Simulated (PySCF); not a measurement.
**PF3 (phosphorus trifluoride) at B2PLYP/STO-3G**

Aim: the energy change on altering one bond length of PF3 (phosphorus trifluoride) at B2PLYP/STO-3G, from 2 runs. Input form: a Python script.

The results are computed with PySCF 2.14.0.

13 further runs of the same task are left out: 4 that didn't finish, 9 set aside as unsound or not needed.

**Experimental background.**

These values describe the free PF₃ molecule in the gas phase, a pyramidal symmetric top, and all come from reference works. The rotational constant for the axes perpendicular to the symmetry axis (A = B) is 7819.9 MHz, compiled from rotational spectroscopy [5]. Another compilation gives 0.260847 cm⁻¹ [4], which on conversion agrees to about 0.1 MHz.

All four fundamentals appear in two compilations each. The symmetric stretch ν₁ (A₁) is put at 893.2 cm⁻¹ [2] and 892 cm⁻¹ [3], and the symmetric bend ν₂ (A₁) at 486.5 cm⁻¹ [2] and 487 cm⁻¹ [3]. The degenerate stretch ν₃ (E) is put at 858.4 cm⁻¹ [2] and 860 cm⁻¹ [1], and the degenerate bend ν₄ (E) at 345.6 cm⁻¹ [2] and 344 cm⁻¹ [1]. Within each pair the difference is below 2 cm⁻¹. Because these are observed fundamentals, harmonic wavenumbers calculated for the static molecule should lie higher, by roughly 10 cm⁻¹ for the stretches.

The dipole moment is given as 1.03 D [9] and 1.0 D [7]. For the geometry, one work gives a P–F length of 157 pm and an F–P–F angle of 97.7° [6]. Another gives a length of 1.56 Å, from gas electron diffraction or microwave work [8].

The first ionisation energy is 12.30 eV [13]. This matches the vertical energy usually reported for PF₃; the adiabatic energy is lower. The electron affinity is given as −1 eV [13], the negative sign meaning that the anion lies above the neutral molecule and a free electron.

The enthalpy of formation is less settled. The standard value for the gas is given as −958.4 kJ/mol [10], whereas other compilations have about −919 kJ/mol. A value of −944.8 kJ/mol, derived from the reaction of CaF₂ with PCl₃ [12], is 13.6 kJ/mol less negative than the first. An older value for the ideal gas, formed from the elements at 0 K, is −224.0 ± 0.9 kcal/mol [11]. Any comparison must use the same reference form of phosphorus, since red phosphorus lies below white by roughly 18 kJ/mol per mole of atoms.

Three geometric values are doubtful. A P–F length of 1.54 Å [7] is an old value and is short against the usual 1.57 Å. The accompanying F–P–F angle of 104° [7] is also old and is clearly too wide, the usual angle being about 97.8°. An angle of 96.9°, from gas electron diffraction or microwave work [8], is much closer but still slightly low, and later gas-phase work favours the larger angle.

Sources

[1] a printed reference work, on vibrational frequencies and rotational constants of small molecules
[2] a printed reference work, on vibrational frequencies of pyramidal inorganic molecules and ions
[3] a printed reference work, on rotational constants, vibrational frequencies and rotation barriers of molecules
[4] a printed reference work, on rotational constants and geometries of four-atomic molecules
[5] a printed reference work, on rotational energy levels of symmetric rotor molecules
[6] a printed reference work, on bonding and geometry of period 3 fluorides
[7] a printed reference work, on dipole moments and bond data of small molecules
[8] a printed reference work, on shapes of AB3 molecules and bond angles
[9] a printed reference work, on dielectric and dipole properties of inorganic substances
[10] a printed reference work, on standard thermodynamic properties of inorganic substances
[11] a printed reference work, on enthalpies of formation of small gas molecules
[12] a printed reference work, on thermochemistry and electrode potentials of phosphorus compounds
[13] a printed reference work, on absolute electronegativity and hardness of atoms and ligands

This is context; the session makes no direct comparison.

### Step 1. Starting point

PF3: 4 atoms, total charge 0, spin state singlet. SMILES: `FP(F)F`. The coordinates come from a PBE0-D4/def2-TZVP relaxation.

Bond lengths: F1–P2 1.572 Å, P2–F3 1.572 Å, P2–F4 1.572 Å. Angles: F1–P2–F3 97.6°, F1–P2–F4 97.6°, F3–P2–F4 97.6°.

### Step 2. The energy at B2PLYP/STO-3G

job.py

```python
from pyscf import gto, dft, mp

molecule = gto.M(
    atom='''
F      0.834400    -0.663200     0.874500
P     -0.297500     0.314600     0.392300
F     -1.061900    -0.696500    -0.536900
F      0.525000     1.045200    -0.730000
''',
    basis='sto-3g',
    verbose=3,
    charge=0,
    max_memory=1860,
)

mf = dft.RKS(molecule, xc='0.53*HF + 0.47*B88, 0.73*LYP')
mf.grids.level = 5
mf.conv_tol = 1e-10
mf.kernel()
if not mf.converged:
    mf = mf.newton().run(mf.mo_coeff, mf.mo_occ)

pt = mp.MP2(mf, frozen=8).run()
etot = mf.e_tot + 0.27 * pt.e_corr
print('PT2 part  %.8f' % (0.27 * pt.e_corr))
print('E = %.10f Eh' % etot)
```

Started as:

```sh
$ OMP_NUM_THREADS=1 python job.py
```

Output:

```text
converged SCF energy = -632.139938617432
E(RMP2) = -632.257158137213  E_corr = -0.117219519781426
E(SCS-RMP2) = -632.26125069277  E_corr = -0.121312075337611
PT2 part  -0.03164927
E = -632.1715878878 Eh
```

Wall time 3.6 s (1 thread of Arm Neoverse V1, shared host); peak memory 0.22 GiB.

### Step 3. The distorted shape at the same level

run.py

```python
from pyscf import gto, dft, mp

mol = gto.Mole()
mol.atom = 'F 1.739912 -1.445433 1.260256; P -0.297500 0.314600 0.392300; F -1.061900 -0.696500 -0.536900; F 0.525000 1.045200 -0.730000'
mol.spin = 0
mol.max_memory = 1860
mol.verbose = 4
mol.basis = 'sto-3g'
mol.build()

myscf = dft.RKS(mol)
myscf.xc = '0.53*HF + 0.47*B88, 0.73*LYP'
myscf.conv_tol = 1e-10
myscf.grids.level = 5
myscf.kernel()
if not myscf.converged:
    myscf = myscf.newton().run(myscf.mo_coeff, myscf.mo_occ)

pt = mp.MP2(myscf, frozen=8).run()
e_tot = myscf.e_tot + 0.27 * pt.e_corr
print('PT2 part  %.8f' % (0.27 * pt.e_corr))
print('E(%s) = %.9f' % ('B2PLYP', e_tot))
```

Started as:

```sh
$ OMP_NUM_THREADS=1 python run.py
```

Output:

```text
PySCF version 2.14.0

[INPUT] num. atoms = 4
[INPUT] num. electrons = 42
[INPUT] charge = 0
[INPUT] spin (= nelec alpha-beta = 2S) = 0
[INPUT] symmetry False subgroup None
[INPUT] Mole.unit = angstrom
[INPUT] Symbol           X                Y                Z      unit          X                Y                Z       unit  Magmom
[INPUT]  1 F      1.739912000000  -1.445433000000   1.260256000000 AA    3.287957160844  -2.731472501408   2.381538686840 Bohr   0.0
[INPUT]  2 P     -0.297500000000   0.314600000000   0.392300000000 AA   -0.562193522058   0.594507838788   0.741339558667 Bohr   0.0
[INPUT]  3 F     -1.061900000000  -0.696500000000  -0.536900000000 AA   -2.006700171676  -1.316194245760  -1.014593956279 Bohr   0.0
[INPUT]  4 F      0.525000000000   1.045200000000  -0.730000000000 AA    0.992106215397   1.975141745395  -1.379500070932 Bohr   0.0

nuclear repulsion = 159.42330206994
number of shells = 14
number of NR pGTOs = 72
number of NR cGTOs = 24
basis = sto-3g
ecp = {}

******** <class 'pyscf.dft.rks.RKS'> ********
method = RKS
initial guess = minao
damping factor = 0
level_shift factor = 0
DIIS = <class 'pyscf.scf.diis.CDIIS'>
diis_start_cycle = 1
diis_space = 8
diis_damp = 0
SCF conv_tol = 1e-10
SCF conv_tol_grad = None
SCF max_cycles = 50
direct_scf = True
direct_scf_tol = 1e-13
XC library pyscf.dft.libxc version 7.0.0
    S. Lehtola, C. Steigemann, M. J.T. Oliveira, and M. A.L. Marques.,  SoftwareX 7, 1–5 (2018)
XC functionals = 0.53*HF + 0.47*B88, 0.73*LYP
    A. D. Becke.,  Phys. Rev. A 38, 3098 (1988)
    C. Lee, W. Yang, and R. G. Parr.,  Phys. Rev. B 37, 785 (1988)
    B. Miehlich, A. Savin, H. Stoll, and H. Preuss.,  Chem. Phys. Lett. 157, 200 (1989)
radial grids:
    Treutler-Ahlrichs [JCP 102, 346 (1995); DOI:10.1063/1.469408] (M4) radial grids

becke partition: Becke, JCP 88, 2547 (1988); DOI:10.1063/1.454033
pruning grids: <function nwchem_prune>
grids dens level: 5
symmetrized grids: False
atomic radii adjust function: <function treutler_atomic_radii_adjust>
small_rho_cutoff = 0
Set gradient conv threshold to 1e-05
Initial guess from minao.
tot grids = 175224
init E= -631.774940310077
  HOMO = -0.398232720373768  LUMO = -0.118689351710621  gap/eV = 7.60676
cycle= 1 E= -631.540671448073  delta_E= 0.234  |g|= 0.572  |ddm|= 2.51
  HOMO = 0.185634489790734  LUMO = 0.320344133350951  gap/eV = 3.66564
cycle= 2 E= -618.460695711408  delta_E= 13.1  |g|=  1.1  |ddm|= 7.21
  HOMO = -0.0261287628021231  LUMO = 0.173078029041675  gap/eV = 5.42069
cycle= 3 E= -631.521585656761  delta_E= -13.1  |g|= 0.632  |ddm|= 7.19
  HOMO = -0.0324510143930712  LUMO = 0.0196830126457667  gap/eV = 1.41864
cycle= 4 E= -631.920777386826  delta_E= -0.399  |g|= 0.124  |ddm|= 1.86
  HOMO = -0.219530047606231  LUMO = 0.061645678711453  gap/eV = 7.65118
cycle= 5 E= -631.742659561929  delta_E= 0.178  |g|= 0.285  |ddm|= 1.13
  HOMO = -0.142333238177343  LUMO = 0.0360609539037113  gap/eV = 4.85435
cycle= 6 E= -631.906675075851  delta_E= -0.164  |g|= 0.18  |ddm|= 0.981
  HOMO = -0.159769659909861  LUMO = 0.0359946719974549  gap/eV = 5.32702
cycle= 7 E= -631.88079341699  delta_E= 0.0259  |g|= 0.239  |ddm|= 0.201
  HOMO = -0.119622447037616  LUMO = 0.0417074435815507  gap/eV = 4.39001
cycle= 8 E= -631.932189468912  delta_E= -0.0514  |g|= 0.0172  |ddm|= 0.609
  HOMO = -0.118053777501353  LUMO = 0.0407878461764216  gap/eV = 4.32230
cycle= 9 E= -631.932395627609  delta_E= -0.000206  |g|= 0.00082  |ddm|= 0.0415
  HOMO = -0.118327428589026  LUMO = 0.040953000913142  gap/eV = 4.33424
cycle= 10 E= -631.932395827611  delta_E= -2e-07  |g|= 0.000872  |ddm|= 0.00281
  HOMO = -0.118320155747679  LUMO = 0.0409651354119741  gap/eV = 4.33437
cycle= 11 E= -631.932396263664  delta_E= -4.36e-07  |g|= 0.000288  |ddm|= 0.00158
  HOMO = -0.118245738059919  LUMO = 0.0409659944686526  gap/eV = 4.33237
cycle= 12 E= -631.932396289865  delta_E= -2.62e-08  |g|= 0.000242  |ddm|= 0.00124
  HOMO = -0.118279456617432  LUMO = 0.0409567821687158  gap/eV = 4.33304
cycle= 13 E= -631.932396326366  delta_E= -3.65e-08  |g|= 8.86e-05  |ddm|= 0.000737
  HOMO = -0.118280866571329  LUMO = 0.0409588213252532  gap/eV = 4.33313
cycle= 14 E= -631.932396330905  delta_E= -4.54e-09  |g|= 7.13e-05  |ddm|= 0.000226
  HOMO = -0.11827301748801  LUMO = 0.0409603855872236  gap/eV = 4.33296
cycle= 15 E= -631.932396337988  delta_E= -7.08e-09  |g|= 4.1e-06  |ddm|= 0.000638
  HOMO = -0.118273510262656  LUMO = 0.0409602050527351  gap/eV = 4.33297
cycle= 16 E= -631.932396338079  delta_E= -9.14e-11  |g|= 1.11e-06  |ddm|= 9.81e-05
  HOMO = -0.118273123952368  LUMO = 0.0409604600347768  gap/eV = 4.33297
Extra cycle  E= -631.932396338077  delta_E= 2.27e-12  |g|= 2.01e-06  |ddm|= 6.15e-06
converged SCF energy = -631.932396338077

******** <class 'pyscf.mp.mp2.RMP2'> ********
nocc = 13, nmo = 16
frozen orbitals 8
E(RMP2) = -632.249095626978  E_corr = -0.316699288900992
E(SCS-RMP2) = -632.289954811461  E_corr = -0.357558473383572
E_corr(same-spin) = -0.0259392384203287
E_corr(oppo-spin) = -0.290760050480663
PT2 part  -0.08550881
E(B2PLYP) = -632.017905146
```

Run time: 5.4 s. Hardware: 1 thread of Arm Neoverse V1, shared host; peak memory 0.22 GiB.

### Step 4. Results

Level: B2PLYP/STO-3G, 8 core orbitals frozen.

| quantity | value |
| --- | --- |
| first shape: total energy | -632.17159 Eh |
| first shape: dipole moment (SCF part) | 0.96 D |
| first shape: HOMO energy (SCF part's orbitals) | -5.59 eV |
| first shape: LUMO energy (SCF part's orbitals) | 8.75 eV |
| first shape: HOMO–LUMO gap (SCF part's orbitals) | 14.33 eV |
| distorted shape: total energy | -632.01791 Eh |
| distorted shape: dipole moment (SCF part) | 2.64 D |
| distorted shape: HOMO energy (SCF part's orbitals) | -3.22 eV |
| distorted shape: LUMO energy (SCF part's orbitals) | 1.11 eV |
| distorted shape: HOMO–LUMO gap (SCF part's orbitals) | 4.33 eV |
| energy change with the F1–P2 bond stretched from 1.572 to 2.829 Å | 4.182 eV |

With the F1–P2 bond stretched from 1.572 to 2.829 Å the energy rises by 4.18 eV (403 kJ/mol). The first shape isn't relaxed at this level, so the change isn't measured from a minimum. A restricted reference can't describe the breaking bond well at this length. The minimal basis adds a large error of its own.
